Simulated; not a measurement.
# CH₂N₂: geometry and frequencies at several levels

The task, for CH₂N₂: geometry and frequencies at several levels.

Method: the levels named in each step.

**The experiment to reproduce.**

The gas-phase rotational constants are averages over the 0⁺ and 0⁻ substates of the NH₂ inversion, in Watson's S reduction, with uncertainties of one standard deviation. For the main isotopolog, a refit of earlier rotational and far-infrared lines gives A = 308298.054 ± 0.066, B = 10121.20526 ± 0.00019 and C = 9866.29177 ± 0.00019 MHz, quoted in [1]. Millimetre and submillimetre spectra at room temperature, on samples of natural isotopic composition, give B = 9845.1117 and C = 9604.1886 MHz for H₂¹⁵NCN, and B = 9794.5453 and C = 9555.5977 MHz for H₂NC¹⁵N, all to better than 0.001 MHz [1]. For H₂N¹³CN, where the fit includes earlier lines, B = 10117.0787 ± 0.0009 and C = 9862.3493 ± 0.0011 MHz [1]. Substitution at carbon thus lowers B by only about 4 MHz, against 276 MHz at the amino nitrogen and 327 MHz at the nitrile nitrogen, as expected for a carbon atom close to the centre of mass. A is much less tightly fixed in the ¹⁵N species, at 307820 ± 24 MHz for H₂¹⁵NCN and 308329 ± 24 MHz for H₂NC¹⁵N [1]; the latter agrees with the main isotopolog within about 1.3 standard deviations.

The 0⁺ to 0⁻ tunneling splitting of the main isotopolog is 1486004.28 ± 0.18 MHz, or roughly 50 cm⁻¹, from the same refit [1]. Fits of the rotational spectra give 1460174 ± 120 MHz for H₂¹⁵NCN, 1486116 ± 120 MHz for H₂NC¹⁵N and 1486522 ± 66 MHz for H₂N¹³CN [1]. Among these three heavy-atom substitutions, only that at the amino nitrogen, which takes part directly in the inversion, changes the splitting by more than one per cent. A compiled inversion barrier of 2.03 kcal/mol, from microwave spectroscopy [5], is an old, model-dependent value; later work puts the barrier lower, near 1.4 kcal/mol.

The dipole component along a is 4.25 ± 0.02 D in the 0⁺ state, and that in 0⁻ is equal to it within the uncertainty; a c-type transition moment of 0.91 ± 0.02 D connects the two states (earlier measurements quoted in [1]). A compiled total dipole moment is 4.27 D, with a lower accuracy grade [4].

Compiled values put the first ionisation energy at 10.4 eV [2] and the proton affinity at 805.6 kJ/mol [3]. The zero-point energy of the added bond makes the proton affinity smaller than the bare electronic energy difference, by roughly 30 kJ/mol.

Sources

[1] "Laboratory spectroscopic study of the $^{15}$N isotopomers of cyanamide, H$_2$NCN, and a search for them toward IRAS 16293$-$2422 B" (2019, arXiv:1901.00421)
[2] a printed reference work, on gas-phase proton affinities and ionisation energies
[3] a printed reference work, on gas-phase proton affinities of small molecules
[4] a printed reference work, on gas-phase electric dipole moments of small molecules
[5] a printed reference work, on pyramidal nitrogen inversion barriers and tunneling splittings

The values used for the comparison:

A printed reference work, data compilation reports, for the gas of CH2N2: dipole moment 4.27 D.

How close the calculation comes is told below.

## (1) The starting structure

Bond lengths: N1–C2 1.146 Å, C2–N3 1.320 Å, N3–H4 1.008 Å, N3–H5 1.009 Å. Angles: N1–C2–N3 176.9°, C2–N3–H4 116.5°, C2–N3–H5 116.5°, H4–N3–H5 115.5°.

As a file:

```xyz
5

N     1.2872   -0.0167    0.0626
C     0.1421   -0.0015    0.0192
N    -1.1721    0.0149   -0.1009
H    -1.6363    0.8739    0.1510
H    -1.6576   -0.8322    0.1539
```

## (2) A rough first relaxation, PBE-D4/def2-SVP

This run stands in another session on the same molecule. It ended at:

```xyz
5

N     1.3282   -0.0170    0.0698
C     0.1523   -0.0019    0.0113
N    -1.1836    0.0148   -0.1207
H    -1.6561    0.8783    0.1612
H    -1.6775   -0.8357    0.1640
```

## (3) Relaxation, HF/STO-3G

input.yaml

```yaml
crystal:
  periodic: [false, false, false]
  atoms:
    - { symbol: "N", position_ang: [1.32821508, -0.01702169, 0.06984918] }
    - { symbol: C, position_ang: [0.15232523, -0.00186368, 0.01127036] }
    - { symbol: "N", position_ang: [-1.18359726, 0.0147569, -0.12073499] }
    - { symbol: H, position_ang: [-1.65606411, 0.87830435, 0.1612286] }
    - { symbol: H, position_ang: [-1.67749894, -0.83573587, 0.16402685] }
basis:
  gaussian: { orbitals: STO-3G }
hamiltonian:
  xc: hf
relax:
  f_tol: 0.002
  max_steps: 150
```

Launch:

```console
$ dft run input.yaml --threads 2 --pin off --max-ram 5120MiB --backend cpu --events-out ev --progress --plain --runs-dir out
```

The log of the run, cut to the lines that bear on the results:

```text
Warning: RAYON_NUM_THREADS=2 ignored (pool sized by the plan → 2); use --threads N
[...]
Functional definition: HF
[...]
251 factors; integrals over basis functions are off by at most 9.3e-6 eV
[...]
mean field -3972.69684869 eV, -145.9939163987 hartree, gradient 2.3e-5 eV, S^2 0.000000; 0 other end points of the search recorded, 0 dependent functions left out
[...]
reference -3972.69684869 eV, -145.9939163987 hartree; 11, 11 occupied and 6, 6 virtual orbitals, 251 factors
relax step   1: F+E_penalty+E_count = -3972.69684869 eV  Δ(F+E_penalty+E_count) = +0.000e0 eV  max|allowed force component| = 4.825e0 eV/Å  Δτ_max = 0.0000 Å  (30 SCF iters, accepted)
[...]
relax step   3: F+E_penalty+E_count = -3972.79336025 eV  Δ(F+E_penalty+E_count) = -2.480e-2 eV  max|allowed force component| = 5.445e-1 eV/Å  Δτ_max = 0.0342 Å  (27 SCF iters, accepted)
[...]
relax step   5: F+E_penalty+E_count = -3972.80700767 eV  Δ(F+E_penalty+E_count) = -5.441e-3 eV  max|allowed force component| = 2.813e-1 eV/Å  Δτ_max = 0.0267 Å  (27 SCF iters, accepted)
[...]
relax step   7: F+E_penalty+E_count = -3972.80828994 eV  Δ(F+E_penalty+E_count) = -5.689e-4 eV  max|allowed force component| = 2.226e-2 eV/Å  Δτ_max = 0.0034 Å  (29 SCF iters, accepted)
[...]
relax step   9: F+E_penalty+E_count = -3972.80829889 eV  Δ(F+E_penalty+E_count) = -7.232e-7 eV  max|allowed force component| = 2.417e-3 eV/Å  Δτ_max = 0.0002 Å  (29 SCF iters, accepted)
[...]
relax step  10: F+E_penalty+E_count = -3972.80829900 eV  Δ(F+E_penalty+E_count) = -1.157e-7 eV  max|allowed force component| = 5.706e-4 eV/Å  Δτ_max = 0.0001 Å  (29 SCF iters, accepted)
251 factors; integrals over basis functions are off by at most 1.2e-5 eV
mean field -3972.80829900 eV, -145.9980121221 hartree, gradient 1.0e-5 eV, S^2 0.000000; 1 other end points of the search recorded, 0 dependent functions left out
[...]
reference -3972.80829900 eV, -145.9980121221 hartree; 11, 11 occupied and 6, 6 virtual orbitals, 251 factors
Total energy: -3972.80829900 eV, -145.9980121221 hartree
Atom 0 at     1.315068    -0.016620     0.101288 Å, force     0.000537    -0.000088     0.000080 eV/Å
Atom 1 at     0.162810    -0.002192    -0.007730 Å, force    -0.000145     0.000364    -0.000091 eV/Å
Atom 2 at    -1.221305     0.015037    -0.219539 Å, force    -0.000571    -0.000332     0.000334 eV/Å
Atom 3 at    -1.635992     0.858385     0.204465 Å, force     0.000243    -0.000371    -0.000116 eV/Å
Atom 4 at    -1.657201    -0.816171     0.207155 Å, force    -0.000064     0.000427    -0.000207 eV/Å
Dipole moment:    -0.660835     0.008805     0.264529 e Å
```

It took 0.81 s on 2 threads of AMD EPYC 9R45 (Zen 5), shared host; peak memory 0.1 GiB.

The steps of the relaxation:

```csv
step,E - E(step 1) (eV),largest force component (eV/Å)
1,0.0000,4.8253
2,-0.0717,0.9986
3,-0.0965,0.5445
4,-0.1047,0.4887
5,-0.1102,0.2813
6,-0.1109,0.1000
7,-0.1114,0.0223
8,-0.1114,0.0113
9,-0.1114,0.0024
10,-0.1114,0.0006
```

Step 1 is the start.

Before: Bond lengths: N1–C2 1.177 Å, C2–N3 1.343 Å, N3–H4 1.024 Å, N3–H5 1.024 Å. Angles: N1–C2–N3 177.2°, C2–N3–H4 116.3°, C2–N3–H5 116.3°, H4–N3–H5 113.7°.

After: Bond lengths: N1–C2 1.157 Å, C2–N3 1.400 Å, N3–H4 1.031 Å, N3–H5 1.031 Å. Angles: N1–C2–N3 176.7°, C2–N3–H4 110.2°, C2–N3–H5 110.2°, H4–N3–H5 108.6°.

## (4) Frequencies, HF/STO-3G

input.yaml

```yaml
crystal:
  periodic: [false, false, false]
  atoms:
    - { symbol: "N", position_ang: [1.31506772, -0.01661961, 0.10128842] }
    - { symbol: C, position_ang: [0.16280997, -0.00219242, -0.00773004] }
    - { symbol: "N", position_ang: [-1.22130468, 0.01503745, -0.21953857] }
    - { symbol: H, position_ang: [-1.63599249, 0.85838541, 0.20446482] }
    - { symbol: H, position_ang: [-1.65720053, -0.81617082, 0.20715537] }
basis:
  gaussian: { orbitals: STO-3G }
hamiltonian:
  xc: hf
phonons: {}
```

Launch:

```console
$ dft run input.yaml --threads 2 --pin off --max-ram 5120MiB --backend cpu --events-out ev --progress --plain --runs-dir out
```

The log of the run, cut to the lines that bear on the results:

```text
Warning: RAYON_NUM_THREADS=2 ignored (pool sized by the plan → 2); use --threads N
[...]
Functional definition: HF
[...]
251 factors; integrals over basis functions are off by at most 8.5e-6 eV
[...]
mean field -3972.80829550 eV, -145.9980119936 hartree, gradient 8.6e-5 eV, S^2 0.000000; 0 other end points of the search recorded, 0 dependent functions left out
[...]
reference -3972.80829550 eV, -145.9980119936 hartree; 11, 11 occupied and 6, 6 virtual orbitals, 251 factors
[...]
251 factors; integrals over basis functions are off by at most 8.5e-6 eV
[...]
mean field -3972.80779965 eV, -145.9979937714 hartree, gradient 2.4e-6 eV, S^2 0.000000; 0 other end points of the search recorded, 0 dependent functions left out
[...]
reference -3972.80779965 eV, -145.9979937714 hartree; 11, 11 occupied and 6, 6 virtual orbitals, 251 factors
[...]
251 factors; integrals over basis functions are off by at most 8.5e-6 eV
[...]
251 factors; integrals over basis functions are off by at most 8.5e-6 eV
mean field -3972.80826390 eV, -145.9980108320 hartree, gradient 3.1e-6 eV, S^2 0.000000; 0 other end points of the search recorded, 0 dependent functions left out
[...]
reference -3972.80826390 eV, -145.9980108320 hartree; 11, 11 occupied and 6, 6 virtual orbitals, 251 factors
Total energy: -3972.80829550 eV, -145.9980119936 hartree
Atom 0 at     1.315068    -0.016620     0.101288 Å, force     0.000539    -0.000087     0.000076 eV/Å
Atom 1 at     0.162810    -0.002192    -0.007730 Å, force    -0.000162     0.000364    -0.000088 eV/Å
Atom 2 at    -1.221305     0.015037    -0.219539 Å, force    -0.000555    -0.000332     0.000328 eV/Å
Atom 3 at    -1.635992     0.858385     0.204465 Å, force     0.000246    -0.000373    -0.000113 eV/Å
Atom 4 at    -1.657201    -0.816171     0.207155 Å, force    -0.000068     0.000428    -0.000204 eV/Å
Dipole moment:    -0.660836     0.008805     0.264529 e Å
Vibrations: 459.17 506.44 848.17 1151.19 1438.33 1938.32 2746.28 3931.29 4114.61 cm⁻¹, zero-point energy 1.062160 eV
```

Run time: 1.7 s. Hardware: 2 threads of AMD EPYC 9R45 (Zen 5), shared host; peak memory 0.078 GiB.

Harmonic frequencies (cm⁻¹; negative: imaginary): 459, 506, 848, 1151, 1438, 1938, 2746, 3931, 4115.

## (5) Relaxation, HF/6-31G*

input.yaml

```yaml
crystal:
  periodic: [false, false, false]
  atoms:
    - { symbol: "N", position_ang: [1.32821508, -0.01702169, 0.06984918] }
    - { symbol: C, position_ang: [0.15232523, -0.00186368, 0.01127036] }
    - { symbol: "N", position_ang: [-1.18359726, 0.0147569, -0.12073499] }
    - { symbol: H, position_ang: [-1.65606411, 0.87830435, 0.1612286] }
    - { symbol: H, position_ang: [-1.67749894, -0.83573587, 0.16402685] }
basis:
  gaussian: { orbitals: "6-31G*" }
hamiltonian:
  xc: hf
relax:
  f_tol: 0.002
  max_steps: 150
```

Launch:

```console
$ dft run input.yaml --threads 2 --pin off --max-ram 5120MiB --backend cpu --events-out ev --progress --plain --runs-dir out
```

The log of the run, cut to the lines that bear on the results:

```text
Warning: RAYON_NUM_THREADS=2 ignored (pool sized by the plan → 2); use --threads N
[...]
Functional definition: HF
[...]
543 factors; integrals over basis functions are off by at most 4.0e-4 eV
[...]
mean field -4024.65774798 eV, -147.9034442274 hartree, gradient 9.9e-6 eV, S^2 0.000000; 0 other end points of the search recorded, 0 dependent functions left out
[...]
reference -4024.65774798 eV, -147.9034442274 hartree; 11, 11 occupied and 38, 38 virtual orbitals, 543 factors
relax step   1: F+E_penalty+E_count = -4024.65774798 eV  Δ(F+E_penalty+E_count) = +0.000e0 eV  max|allowed force component| = 5.020e0 eV/Å  Δτ_max = 0.0000 Å  (32 SCF iters, accepted)
[...]
relax step   3: F+E_penalty+E_count = -4024.79886273 eV  Δ(F+E_penalty+E_count) = -4.827e-3 eV  max|allowed force component| = 1.533e-1 eV/Å  Δτ_max = 0.0057 Å  (25 SCF iters, accepted)
[...]
543 factors; integrals over basis functions are off by at most 3.6e-4 eV
mean field -4024.79965395 eV, -147.9086591755 hartree, gradient 9.5e-6 eV, S^2 0.000000; 1 other end points of the search recorded, 0 dependent functions left out
[...]
reference -4024.79965395 eV, -147.9086591755 hartree; 11, 11 occupied and 38, 38 virtual orbitals, 543 factors
Total energy: -4024.79965395 eV, -147.9086591755 hartree
Atom 0 at     1.281816    -0.016225     0.083328 Å, force     0.001135    -0.000011     0.000097 eV/Å
Atom 1 at     0.147099    -0.001972    -0.001147 Å, force    -0.000946     0.000007    -0.000090 eV/Å
Atom 2 at    -1.188696     0.014736    -0.143484 Å, force    -0.000155    -0.000001    -0.000026 eV/Å
Atom 3 at    -1.627863     0.853558     0.172127 Å, force    -0.000018    -0.000038     0.000010 eV/Å
Atom 4 at    -1.648977    -0.811658     0.174816 Å, force    -0.000016     0.000043     0.000008 eV/Å
Dipole moment:    -0.932460     0.012160     0.207944 e Å
```

Wall time 1.6 s (2 threads of AMD EPYC 9R45 (Zen 5), shared host); peak memory 0.11 GiB.

Relaxation path:

```csv
step,E - E(step 1) (eV),largest force component (eV/Å)
1,0.0000,5.0203
2,-0.1363,0.9142
3,-0.1411,0.1533
4,-0.1415,0.0948
5,-0.1419,0.0105
6,-0.1419,0.0041
7,-0.1419,0.0030
8,-0.1419,0.0020
9,-0.1419,0.0011
```

Step 1 is the start.

Before: Bond lengths: N1–C2 1.177 Å, C2–N3 1.343 Å, N3–H4 1.024 Å, N3–H5 1.024 Å. Angles: N1–C2–N3 177.2°, C2–N3–H4 116.3°, C2–N3–H5 116.3°, H4–N3–H5 113.7°.

After: Bond lengths: N1–C2 1.138 Å, C2–N3 1.343 Å, N3–H4 0.998 Å, N3–H5 0.998 Å. Angles: N1–C2–N3 178.2°, C2–N3–H4 114.5°, C2–N3–H5 114.5°, H4–N3–H5 113.1°.

## (6) Frequencies, HF/6-31G*

input.yaml

```yaml
crystal:
  periodic: [false, false, false]
  atoms:
    - { symbol: "N", position_ang: [1.28181636, -0.01622453, 0.08332767] }
    - { symbol: C, position_ang: [0.14709931, -0.00197158, -0.00114684] }
    - { symbol: "N", position_ang: [-1.18869583, 0.01473616, -0.14348393] }
    - { symbol: H, position_ang: [-1.62786298, 0.85355803, 0.17212745] }
    - { symbol: H, position_ang: [-1.64897687, -0.81165807, 0.17481565] }
basis:
  gaussian: { orbitals: "6-31G*" }
hamiltonian:
  xc: hf
phonons: {}
```

Launch:

```console
$ dft run input.yaml --threads 2 --pin off --max-ram 5120MiB --backend cpu --events-out ev --progress --plain --runs-dir out
```

The log of the run, cut to the lines that bear on the results:

```text
Warning: RAYON_NUM_THREADS=2 ignored (pool sized by the plan → 2); use --threads N
[...]
Functional definition: HF
[...]
543 factors; integrals over basis functions are off by at most 3.6e-4 eV
[...]
mean field -4024.79965395 eV, -147.9086591756 hartree, gradient 1.0e-5 eV, S^2 0.000000; 0 other end points of the search recorded, 0 dependent functions left out
[...]
reference -4024.79965395 eV, -147.9086591756 hartree; 11, 11 occupied and 38, 38 virtual orbitals, 543 factors
[...]
543 factors; integrals over basis functions are off by at most 3.6e-4 eV
[...]
mean field -4024.79920446 eV, -147.9086426571 hartree, gradient 2.4e-6 eV, S^2 0.000000; 0 other end points of the search recorded, 0 dependent functions left out
[...]
reference -4024.79920446 eV, -147.9086426571 hartree; 11, 11 occupied and 38, 38 virtual orbitals, 543 factors
[...]
543 factors; integrals over basis functions are off by at most 3.6e-4 eV
[...]
543 factors; integrals over basis functions are off by at most 3.6e-4 eV
mean field -4024.79963629 eV, -147.9086585265 hartree, gradient 2.7e-6 eV, S^2 0.000000; 0 other end points of the search recorded, 0 dependent functions left out
[...]
reference -4024.79963629 eV, -147.9086585265 hartree; 11, 11 occupied and 38, 38 virtual orbitals, 543 factors
Total energy: -4024.79965395 eV, -147.9086591756 hartree
Atom 0 at     1.281816    -0.016225     0.083328 Å, force     0.001135    -0.000014     0.000097 eV/Å
Atom 1 at     0.147099    -0.001972    -0.001147 Å, force    -0.000945     0.000012    -0.000089 eV/Å
Atom 2 at    -1.188696     0.014736    -0.143484 Å, force    -0.000157     0.000002    -0.000027 eV/Å
Atom 3 at    -1.627863     0.853558     0.172127 Å, force    -0.000017    -0.000040     0.000009 eV/Å
Atom 4 at    -1.648977    -0.811658     0.174816 Å, force    -0.000016     0.000040     0.000009 eV/Å
Dipole moment:    -0.932460     0.012159     0.207944 e Å
Vibrations: 460.84 531.28 690.01 1159.31 1323.98 1804.32 2602.08 3786.41 3890.48 cm⁻¹, zero-point energy 1.007292 eV
```

Run time: 2.4 s. Hardware: 2 threads of AMD EPYC 9R45 (Zen 5), shared host; peak memory 0.1 GiB.

Harmonic frequencies (cm⁻¹; negative: imaginary): 461, 531, 690, 1159, 1324, 1804, 2602, 3786, 3890.

## (7) Relaxation, LDA/def2-SVP

input.yaml

```yaml
crystal:
  periodic: [false, false, false]
  atoms:
    - { symbol: "N", position_ang: [1.32821508, -0.01702169, 0.06984918] }
    - { symbol: C, position_ang: [0.15232523, -0.00186368, 0.01127036] }
    - { symbol: "N", position_ang: [-1.18359726, 0.0147569, -0.12073499] }
    - { symbol: H, position_ang: [-1.65606411, 0.87830435, 0.1612286] }
    - { symbol: H, position_ang: [-1.67749894, -0.83573587, 0.16402685] }
basis:
  gaussian: { orbitals: def2-SVP }
hamiltonian:
  xc: lda
relax:
  f_tol: 0.002
  max_steps: 150
```

Launch:

```console
$ dft run input.yaml --threads 2 --pin off --max-ram 5120MiB --backend cpu --events-out ev --progress --plain --runs-dir out
```

The log of the run, cut to the lines that bear on the results:

```text
Warning: RAYON_NUM_THREADS=2 ignored (pool sized by the plan → 2); use --threads N
[...]
Functional definition: SPW92
[...]
618 factors; their error is unknown
[...]
mean field -4011.62231848 eV, -147.4244010288 hartree, gradient 6.1e-5 eV, S^2 0.000000; 0 other end points of the search recorded, 0 dependent functions left out
[...]
reference -4011.62233726 eV, -147.4244017189 hartree; 11, 11 occupied and 41, 41 virtual orbitals, 618 factors
relax step   1: F+E_penalty+E_count = -4011.62231848 eV  Δ(F+E_penalty+E_count) = +0.000e0 eV  max|allowed force component| = 7.635e-1 eV/Å  Δτ_max = 0.0000 Å  (24 SCF iters, accepted)
[...]
relax step   7: F+E_penalty+E_count = -4011.63365819 eV  Δ(F+E_penalty+E_count) = -2.893e-5 eV  max|allowed force component| = 5.167e-3 eV/Å  Δτ_max = 0.0014 Å  (20 SCF iters, accepted)
[...]
relax step   8: F+E_penalty+E_count = -4011.63365897 eV  Δ(F+E_penalty+E_count) = -7.734e-7 eV  max|allowed force component| = 9.940e-4 eV/Å  Δτ_max = 0.0001 Å  (18 SCF iters, accepted)
618 factors; their error is unknown
[...]
mean field -4011.63365897 eV, -147.4248177841 hartree, gradient 2.5e-5 eV, S^2 0.000000; 1 other end points of the search recorded, 0 dependent functions left out
[...]
reference -4011.63367767 eV, -147.4248184712 hartree; 11, 11 occupied and 41, 41 virtual orbitals, 618 factors
Total energy: -4011.63367767 eV, -147.4248184712 hartree
Atom 0 at     1.322757    -0.016784     0.056735 Å, force     0.000994    -0.000014     0.000179 eV/Å
Atom 1 at     0.151625    -0.002000     0.017153 Å, force    -0.000047     0.000004    -0.000263 eV/Å
Atom 2 at    -1.169724     0.014614    -0.068631 Å, force    -0.000058    -0.000004    -0.000241 eV/Å
Atom 3 at    -1.659635     0.889226     0.138780 Å, force    -0.000439     0.000423     0.000162 eV/Å
Atom 4 at    -1.681644    -0.846616     0.141602 Å, force    -0.000449    -0.000409     0.000163 eV/Å
Dipole moment:    -0.986765     0.012710     0.122146 e Å
```

Run time: 1.5 s. Hardware: 2 threads of AMD EPYC 9R45 (Zen 5), shared host; peak memory 0.12 GiB.

Relaxation path:

```csv
step,energy from step 1 (eV),largest force component (eV/Å)
1,0.0000,0.7635
2,-0.0079,0.2635
3,-0.0095,0.0979
4,-0.0106,0.0994
5,-0.0112,0.0727
6,-0.0113,0.0250
7,-0.0113,0.0052
8,-0.0113,0.0010
```

Step 1 is the start.

Before: Bond lengths: N1–C2 1.177 Å, C2–N3 1.343 Å, N3–H4 1.024 Å, N3–H5 1.024 Å. Angles: N1–C2–N3 177.2°, C2–N3–H4 116.3°, C2–N3–H5 116.3°, H4–N3–H5 113.7°.

After: Bond lengths: N1–C2 1.172 Å, C2–N3 1.324 Å, N3–H4 1.024 Å, N3–H5 1.024 Å. Angles: N1–C2–N3 178.2°, C2–N3–H4 118.4°, C2–N3–H5 118.4°, H4–N3–H5 116.0°.

[end of part 1 of 2]
